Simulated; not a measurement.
# Te on an As site in GaAs, part 3 of 3

What does a Te on an As site cost in GaAs, and how do its neighbours move? It is set in a cell of 32 host atoms, in the charges +1, 0.

DFT LDA, scalar-relativistic, plane waves, PAW. The steps go on from the part before.

## Step 13: Charge state +1

The start is the relaxed geometry of the nearest charge, nudged a little.

Contents of input.yaml:

```yaml
crystal:
  lattice:
    - [-5.603381592, 5.603381592, -5.603381592]
    - [5.603381592, -5.603381592, -5.603381592]
    - [-5.603381592, -5.603381592, 5.603381592]
  atoms:
    - { symbol: Ga, position: [0.2288082423, 0.7298002396, -0.0222100281] }
    - { symbol: Ga, position: [0.0001649578, 0.748487281, 0.2498565692] }
    - { symbol: Ga, position: [0.7514283303, 0.7526725127, 0.5015703198] }
    - { symbol: Ga, position: [0.499660354, 0.5007979066, -0.0018363386] }
    - { symbol: Ga, position: [0.4997782374, 0.7485302908, 0.7502621322] }
    - { symbol: Ga, position: [0.2473767178, 0.5006409809, 0.2497442234] }
    - { symbol: Ga, position: [-0.0008395157, 0.4998905286, 0.4977134808] }
    - { symbol: Ga, position: [0.7514336687, 0.2522067827, 0.0020833618] }
    - { symbol: Ga, position: [0.747054205, 0.4998562297, 0.7493253782] }
    - { symbol: Ga, position: [0.5049679082, 0.2736702728, 0.2513144463] }
    - { symbol: Ga, position: [0.2519556084, 0.2523342004, 0.5017235368] }
    - { symbol: Ga, position: [6.52688e-05, 0.0003543713, -0.0019036606] }
    - { symbol: Ga, position: [-0.0005919434, 0.2481139573, 0.7494902682] }
    - { symbol: Ga, position: [0.7659869134, 0.0005931005, 0.2461407054] }
    - { symbol: Ga, position: [0.4986034131, 0.0011450974, 0.522591537] }
    - { symbol: Ga, position: [0.2474341939, 0.0002586048, 0.7501604157] }
    - { symbol: Te, position: [0.4955370501, 0.00014704, 0.250176327] }
    - { symbol: As, position: [0.2459835311, 1.0004478518, 0.500559958] }
    - { symbol: As, position: [0.9994415433, 1.0003033437, 0.7498755681] }
    - { symbol: As, position: [0.7504561483, 0.746872972, 0.2498226304] }
    - { symbol: As, position: [0.7503447827, 1.0004057709, 0.9962554342] }
    - { symbol: As, position: [0.4994577476, 0.7465225122, 0.5003392861] }
    - { symbol: As, position: [0.2490219184, 0.7497219202, 0.7453935579] }
    - { symbol: As, position: [-0.0006070313, 0.5002758709, 0.2499345249] }
    - { symbol: As, position: [0.9951877488, 0.7495557854, 0.9990522129] }
    - { symbol: As, position: [0.753243009, 0.5047685769, 0.5035491269] }
    - { symbol: As, position: [0.4995357886, 0.5004066883, 0.7499932927] }
    - { symbol: As, position: [0.2461138016, 0.2510736882, 0.2498630469] }
    - { symbol: As, position: [0.248969996, 0.4961542359, -0.0007152862] }
    - { symbol: As, position: [1.0039074748, 0.2538736667, 0.5034252603] }
    - { symbol: As, position: [0.7535147599, 0.2541784859, 0.7542966466] }
    - { symbol: As, position: [0.4994784785, 0.2508752434, -0.003998214] }
  host:
    lattice:
      - [0.0, 2.801690796, 2.801690796]
      - [2.801690796, 0.0, 2.801690796]
      - [2.801690796, 2.801690796, 0.0]
    atoms:
      - { symbol: Ga, position: [0.0, 0.0, 0.0] }
      - { symbol: As, position: [0.75, 0.75, 0.75] }
total_charge: 1
basis:
  ecutwfc: 420
  xc_grid: 2
kpoints:
  mp_grid: { grid: [3, 3, 3], shift: [0.0, 0.0, 0.0] }
hamiltonian:
  xc: lda
scf:
  occupations: { method: gaussian, width: 0.02 }
output:
  forces: true
  stress: false
  eigenvalues: true
  charged_corrections:
    defect_position: [0.5, 0.0, 0.25]
    epsilon: [[15.8256, 0.0, 0.0], [0.0, 15.8256, 0.0], [0.0, 0.0, 15.8256]]
  write_density: true
  write_potential: true
  elf: true
  volumetric_format: npy
relax:
  adjacent_minimum: "off"
  f_tol: 0.025
  max_steps: 45
```

Launch:

```
> dft run input.yaml --threads 4 --pin off --max-ram 8192MiB --backend cpu --events-out ev --progress --plain --runs-dir out
```

What it wrote, cut to the lines that bear on the results:

```text
Warning: RAYON_NUM_THREADS=4 ignored (pool sized by the plan → 4); use --threads N
[...]
Pseudopotentials: kind: paw
Pseudopotential: Ga, paw, valence charge 13, recommended cutoff 420 eV (normal), Ga.paw
Pseudopotential: Te, paw, valence charge 16, recommended cutoff 420 eV (normal), Te.paw
Pseudopotential: As, paw, valence charge 15, recommended cutoff 420 eV (normal), As.paw
Functional definition: SPW92
[...]
Crystal: 32 atoms, lattice volume = 703.737 Å³
[...]
  F (periodic)     = -137762.719924  (uncorrected; the corrections below are reported, never added to it)
[...]
  F Makov-Payne    = -137762.572187  (F + E_corr1; no measured alignment; for a localised charge, not one spread in a band: unchecked)
  no potential alignment in this run, which stands beside a crystal: run the host's input off dft write-host-input, and read the two finished runs by dft place-levels (neither reads a slab, a wire or a sheet, whose cell leaves a vacuum)
--- Band table (eV; the first three rows and the last of 14) ---
```

## Step 14: More of the same log: Te on a As site (c), charge +1, atoms relaxed at the host's cell

The log, continued, cut to the lines that bear on the results:

```text
[...]
--- Relaxed structure (4 steps of the walk, 4 accepted, 0 SCFs on fresh bases) ---
  F+E_penalty+E_count = -137762.71992422 eV   max|allowed force component| = 1.776e-3 eV/Å
  atoms:
    - { symbol: Ga, position: [0.2277909307196087, 0.7288106429902408, -0.021888319801424166] }
    - { symbol: Ga, position: [7.366878950082478e-5, 0.7486375967520176, 0.24981273953245997] }
[...]
    - { symbol: Ga, position: [0.2518475331909808, 0.2523144421342288, 0.5016186803263432] }
    - { symbol: Ga, position: [3.4350124518664525e-5, 0.0004705947148032014, -0.0019744963500829766] }
    - { symbol: Ga, position: [-0.001027876582421594, 0.24808764465567534, 0.7492684761591311] }
    - { symbol: Ga, position: [0.7711517920771354, 0.00044270615388058987, 0.24977503094515408] }
    - { symbol: Ga, position: [0.499479886089675, 0.00047267976641443554, 0.5215428065455391] }
```

## Step 15: The log goes on: Te on a As site (c), charge +1, atoms relaxed at the host's cell

Output, continued, cut to the lines that bear on the results:

```text
    - { symbol: Ga, position: [0.24753225718386973, 0.00044014801540503967, 0.7503235705616678] }
    - { symbol: Te, position: [0.4994862183632488, 0.00046294034805778594, 0.24984080293185978] }
    - { symbol: As, position: [0.24604781904284226, 1.0004905869309744, 0.5006266955891747] }
    - { symbol: As, position: [0.9994102951952881, 1.0004509906288581, 0.749830945446504] }
[...]
    - { symbol: As, position: [0.24610697344749585, 0.25129767763631583, 0.2498087996027772] }
    - { symbol: As, position: [0.24867326052400873, 0.4962765031457249, -0.0009710089384946524] }
    - { symbol: As, position: [1.0036711771927238, 0.25386446260814394, 0.5031984949809599] }
    - { symbol: As, position: [0.7529208178416352, 0.25391053676713615, 0.7540119223736784] }
    - { symbol: As, position: [0.49943833220466693, 0.2512192655376408, -0.003650223371850475] }
```

Run time: 8.7 min. Hardware: 4 threads of Intel Xeon at 2.70GHz, shared host; peak memory 4.6 GiB.

Step by step:

| step | energy from step 1 (eV/cell) | largest force component (eV/Å) |
| --- | --- | --- |
| 1 | 0.0000 | 0.3790 |
| 2 | -0.0214 | 0.1184 |
| 3 | -0.0253 | 0.0018 |
| 4 | -0.0253 | 0.0018 |

Step 1 is the start. Step 4 solves the same geometry again.

Largest move: Ga14, 0.05 Å.

For the maps the cell is shifted so that the defect's site lies at its middle.

Density in a lattice plane of the grid's cell (edges 9.71 and 9.71 Å, at 0.490 of the third edge), which holds Ga and Te and As.

Ten even steps from ' ' (0.01 e/Å³) to '@' (47.13 e/Å³):
```
::        ....                                ..
                                                
                                                
            ..          --..                    
          ::**::      ::##..                    
          ....                                  
                                                
                                                
                        ....                    
                      ..--..        ++**        
                      ....          ..          
                                                
                                                
                                                
@@::                              ..**::      ..
::                                ..::        ..
                                                
                                                
..                                              
##::      ::@@::                              ::
```
Columns run along the first of these edges and rows up along the second, over one cell in 24 and 20 even steps from the bottom left corner. Atoms in the plane (fractional): Ga at (0.00, 0.24), Ga at (0.77, 0.49), Ga at (0.50, 0.77), Ga at (0.25, 1.00), Te at (0.50, 0.49), As at (0.25, 0.75), As at (1.00, 0.99), As at (0.75, 0.24).

ELF in the same plane.

Ten even steps from '0' (0.01) to '9' (0.77):
```
379630023200001000003774
776433466422223210003788
431369998753333320002466
001588558941003310000111
002673239830113210000000
003774479632233200000000
003788776434577521122210
002566421268777753333320
000111001675225863212320
000000004750105842101320
000000015751047731013310
122210015766677433456421
333310003677641269998743
113320000122100478668953
403210000000002673338930
023300000000003774379630
467421122210003787777433
998753333310002566531369
558952113310000111000488
339930403210000000002673
```
Columns run along the first of these edges and rows up along the second, over one cell in 24 and 20 even steps from the bottom left corner. Atoms in the plane (fractional): Ga at (0.00, 0.24), Ga at (0.77, 0.49), Ga at (0.50, 0.77), Ga at (0.25, 1.00), Te at (0.50, 0.49), As at (0.25, 0.75), As at (1.00, 0.99), As at (0.75, 0.24).

Both are smooth fields of the valence electrons: close to the nuclei they are not physical.

The highest ELF values outside the cores: 0.79 on the As–Ga line, 1.1 Å from As; 0.73 on the Te–Ga line, 1.3 Å from Te; 0.58 beside Te, off the lines to its neighbours, 1.3 Å from Te.

## Step 16: Formation energy and levels

| charge | E(defect cell) - E(host) (eV) | image and alignment correction (eV) | over the neutral state, Fermi level at the valence top (eV) | formation energy (eV) | moment over the host's (μB) | largest move (Å) | neighbours |
| --- | --- | --- | --- | --- | --- | --- | --- |
| +1 | -2061.979 | 0.318 | -0.997 | 0.11 | 0.00 | 0.21 | 4 Ga at 2.64 Å |
| 0 | -2052.425 | 0.000 | 0.000 | 1.10 | 0.00 | 0.22 | 4 Ga at 2.64 Å |

Atoms are taken from and returned to the elements' standard states: As -4773.670 eV, Te -6827.198 eV an atom at this level. Charged cells are corrected for image charges with the static dielectric tensor and aligned with the host's potential at far atoms (dft place-levels); the valence top of the host lies at 8.238 eV on the runs' scale, and no band-filling term is added.

| Fermi level (eV) | charge +1 | charge 0 |
| --- | --- | --- |
| 0.00 | 0.11 | 1.10 |
| 0.12 | 0.23 | 1.10 |
| 0.24 | 0.35 | 1.10 |
| 0.36 | 0.47 | 1.10 |
| 0.49 | 0.59 | 1.10 |

## Step 17: Results

The summary covers parts 1 to 3. Changes of volume or cell count from the first structure of part 1.

```
                                                               quantity                                                                      value
                                            relaxed cell (conventional)  a = 5.603 Å, b = 5.603 Å, c = 5.603 Å, α = 90.00°, β = 90.00°, γ = 90.00°
                                                   space group (0.01 Å)                                                            F-43m (No. 216)
                                                                 volume                                                              21.99 Å³/atom
formation energy (elements from runs with the same settings, not shown)                                                              -0.32 eV/atom
                                                               host gap                                                                    0.49 eV
                                              formation energy, neutral                                                                    1.10 eV
                                                        moment, neutral                                                                    0.00 μB
             nearest atoms after relaxation, one image of each, neutral                                                             4 Ga at 2.64 Å
                                     level (+1/0) above the valence top                                                  1.00 eV (outside the gap)
```

What this shows: Relaxation lowered the volume by 7.5 %. A measured lattice constant a of GaAs is 5.65325 Å (298 K; a printed reference work, textbook); the calculated 5.603 Å misses it by -0.9 %. That is the cell relaxed with LDA, without thermal expansion or zero-point motion. The neutral defect costs 1.10 eV against the elements. The neutral defect adds no moment in this cell, where a carrier can spread over band states. Among the charges computed the stable one is +1 at the valence top and stays so across the gap of 0.49 eV. In charge 0 the extra carrier would gain by moving to a band edge of the host at this level and cell size; a small cell and a semilocal functional both favour that, so a real bound level isn't ruled out. The alignment term, up to 0.17 eV here, is marked as doubtful by the program in a cell of this size. Levels are placed in the host's Kohn-Sham gap, which is usually too small at this level and squeezes them. A cell of 32 sites leaves finite-size errors of tenths of an eV, or more where the defect fills or empties host bands. Other minima may exist. Where the defect's electrons or holes spill into a band, band filling in so small a cell adds more. Starting moments were lost in some runs. These runs have no spin-orbit coupling; with Te it would split and shift bands.
